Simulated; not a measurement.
# C4H10: from a rough start to a minimum

The task is to find a stationary geometry of C4H10, check the end point by its vibrations and derive ideal-gas thermochemistry, and look at its orbitals and charge.

Computed with an electronic-structure code, Gaussian basis. Level: RKS PBE0-D4/def2-TZVP.

The runs, in order: relaxation at PBE0-D4/def2-TZVP; harmonic vibrations at the same level; a single point in def2-TZVPP for the fields.

## Step 1: The starting structure

SMILES `CC(C)C`, 14 atoms, charge 0, spin multiplicity 1.

Atoms are counted from 1 here; the program's logs count them from 0.

Bond lengths: C1–C2 1.527 Å, C1–H5 1.088 Å, C1–H6 1.088 Å, C1–H7 1.088 Å, C2–C3 1.527 Å, C2–C4 1.527 Å, C2–H8 1.096 Å, C3–H9 1.089 Å, C3–H10 1.088 Å, C3–H11 1.088 Å, C4–H12 1.088 Å, C4–H13 1.088 Å, C4–H14 1.088 Å. Angles: C2–C1–H5 110.6°, C2–C1–H6 110.7°, C2–C1–H7 110.3°, H5–C1–H6 108.4°, H5–C1–H7 108.4°, H6–C1–H7 108.4°, C1–C2–C3 110.4°, C1–C2–C4 110.4°, C1–C2–H8 108.5°, C3–C2–C4 110.5°, C3–C2–H8 108.5°, C4–C2–H8 108.5°, C2–C3–H9 110.4°, C2–C3–H10 110.6°, C2–C3–H11 110.7°, H9–C3–H10 108.3°, H9–C3–H11 108.4°, H10–C3–H11 108.4° and more.

As a file:

```
C    -0.52487    1.07999   -0.81119
C    -0.34037   -0.01256    0.23900
C     0.86339    0.30011    1.12481
C    -0.17072   -1.37349   -0.43186
H    -1.39823    0.87649   -1.42706
H    -0.65766    2.05019   -0.33729
H     0.34763    1.13149   -1.45974
H    -1.23714   -0.04435    0.86868
H     1.77335    0.33772    0.52817
H     0.98724   -0.46553    1.88805
H     0.73764    1.26062    1.62021
H    -0.06126   -2.15823    0.31365
H     0.71512   -1.37514   -1.06435
H    -1.03412   -1.60731   -1.05106
```

The start is a GFN2-xTB geometry.

## Step 2: Relaxation at PBE0-D4/def2-TZVP

in.yaml

```yaml
crystal:
  periodic: [false, false, false]
  atoms:
    - {symbol: C, position_ang: [-0.524870, 1.079990, -0.811190]}
    - {symbol: C, position_ang: [-0.340370, -0.012560, 0.239000]}
    - {symbol: C, position_ang: [0.863390, 0.300110, 1.124810]}
    - {symbol: C, position_ang: [-0.170720, -1.373490, -0.431860]}
    - {symbol: H, position_ang: [-1.398230, 0.876490, -1.427060]}
    - {symbol: H, position_ang: [-0.657660, 2.050190, -0.337290]}
    - {symbol: H, position_ang: [0.347630, 1.131490, -1.459740]}
    - {symbol: H, position_ang: [-1.237140, -0.044350, 0.868680]}
    - {symbol: H, position_ang: [1.773350, 0.337720, 0.528170]}
    - {symbol: H, position_ang: [0.987240, -0.465530, 1.888050]}
    - {symbol: H, position_ang: [0.737640, 1.260620, 1.620210]}
    - {symbol: H, position_ang: [-0.061260, -2.158230, 0.313650]}
    - {symbol: H, position_ang: [0.715120, -1.375140, -1.064350]}
    - {symbol: H, position_ang: [-1.034120, -1.607310, -1.051060]}
basis:
  gaussian: {orbitals: def2-TZVP}
hamiltonian: {xc: pbe0, dispersion: d4}
relax: {f_tol: 0.005, max_steps: 150}
```

Launch:

```bash
$ dft run in.yaml --threads 4 --pin off --events-out ev --progress --plain --max-ram 10444MiB
```

Further steps of the session: Force constants and modes; A single point for the fields.

Q: Predict the results of all the runs planned. Wanted: point group; shift from the start; total energy; dispersion term; dipole moment; lowest, highest wavenumber; zero-point energy; HOMO, LUMO.

The runs gave:

| quantity | value |
| --- | --- |
| point group | C3v |
| steps | 4 |
| shift from the start (rms) | 0.011 Å |
| total energy | -4307.9723 eV |
| dispersion term | -191 meV |
| dipole moment | 0.13 D |
| lowest, highest wavenumber | 215, 3118 cm⁻¹ |
| zero-point energy | 345.3 kJ/mol |
| entropy at 298.15 K | 292.8 J/(mol K) |
| HOMO, LUMO | -8.97, 1.17 eV |

The atoms moved 0.011 Å (rms) from the start; the bond that changed most is C1–H7, from 1.088 to 1.095 Å. All wavenumbers are real, so the end point is a minimum. The stiffest mode, 3118 cm⁻¹, is a C–H stretch. Harmonic hybrid wavenumbers usually lie a few per cent above measured fundamentals. The largest Mulliken charge, -0.36 e, sits on C4. The HOMO lies mostly on H8 30 %; C2 16 % and the LUMO on 7 H atoms about 10 % each; H7, H9, H13 about 7 % each.

**Sources of the measured values.**

The formation enthalpy of gaseous isobutane from the elements is compiled as $-134.5$ kJ/mol at 298 K [1] and $-106.5$ kJ/mol at 0 K [2]. Another compiled figure for 298 K, $-131.59$ kJ/mol [3], is an older one, and $-134.5$ kJ/mol is preferred because it lies close to modern evaluations. The 0 K value is the more direct one to compare with a calculation, once zero-point energy is included: a static atomisation energy exceeds the 0 K one by roughly 3.5 eV. An old compiled combustion enthalpy, $-683.4$ kcal/mol with liquid water as product [13], is too small in magnitude by about 2 kcal/mol.

Compiled bond lengths are 1.535 Å for C–C and 1.113 Å for C–H, the latter an average over inequivalent bonds [8]. Vibrational averaging lengthens C–H by roughly 0.02 Å over its equilibrium value, so the C–C length is the safer comparison. The barrier to methyl rotation about C–C is 16.2 kJ/mol in an old compilation [12].

The dipole moment is given as 0.13 D [5] and 0.132 D [6], both compiled; a calculation should reproduce a small but non-zero moment.

The compiled first ionisation energy, 10.6 eV [9], is near the adiabatic threshold and below the vertical energy. A compiled proton affinity of 683 kJ/mol [11] belongs to an older scale and is several kJ/mol too high. The tertiary C–H bond energy of 92 kcal/mol [10] is also old, and low against the usual 96 kcal/mol.

For hydrogen abstraction by methyl radicals, giving methane and *tert*-butyl, molecular modulation spectroscopy gave an Arrhenius activation energy of $36.6 \pm 0.7$ kJ/mol between 478 and 560 K [7]. This is a temperature slope of the rate, not a saddle-point height.

The measured positron binding energy, from resonant annihilation in low-pressure gas, is $41 \pm 3$ meV [4]. It tests only calculations that treat the positron explicitly, with its correlation to the electrons.

Sources

[1] a printed reference work, on hydrocarbon photochemistry in outer planet atmospheres
[2] a printed reference work, on standard thermodynamic properties of substances
[3] a printed reference work, on heat capacity and heats of formation for combustion
[4] "Effect of chlorination on positron binding to hydrocarbons: experiment and theory" (2021, arXiv:2104.05338)
[5] a printed reference work, on calculated versus experimental dipole moments of hydrocarbons
[6] a printed reference work, on permittivity and dipole moments of gases
[7] a printed reference work, on Arrhenius parameters of methyl radical hydrogen abstraction
[8] a printed reference work, on fitting interatomic potentials for hydrocarbons
[9] a printed reference work, on ionization and energy loss in detector gases
[10] a printed reference work, on gas-phase hydrogen abstraction by radicals from silanes
[11] a printed reference work, on proton affinities in chemical ionization mass spectrometry
[12] a printed reference work, on rotational constants, vibrational frequencies and rotation barriers of molecules
[13] a printed reference work, on heats of combustion of organic compounds

NIST CCCBDB Release 22 (SRD 101), experimental dipoles reports, for the gas of C4H10: dipole moment 0.132 D.

Wall time of the runs with 14 atoms in the input: PBE0-D4/def2-TZVPP single point, 1.4 s; PBE0-D4/def2-TZVP relaxation, 7 s; PBE0-D4/def2-TZVP vibrational analysis, 83 s. They ran on 4 threads of Intel Xeon 6975P-C. The times give a sense of scale, and aren't a controlled comparison. The hosts were shared, so the times are rough. The program was a development build.
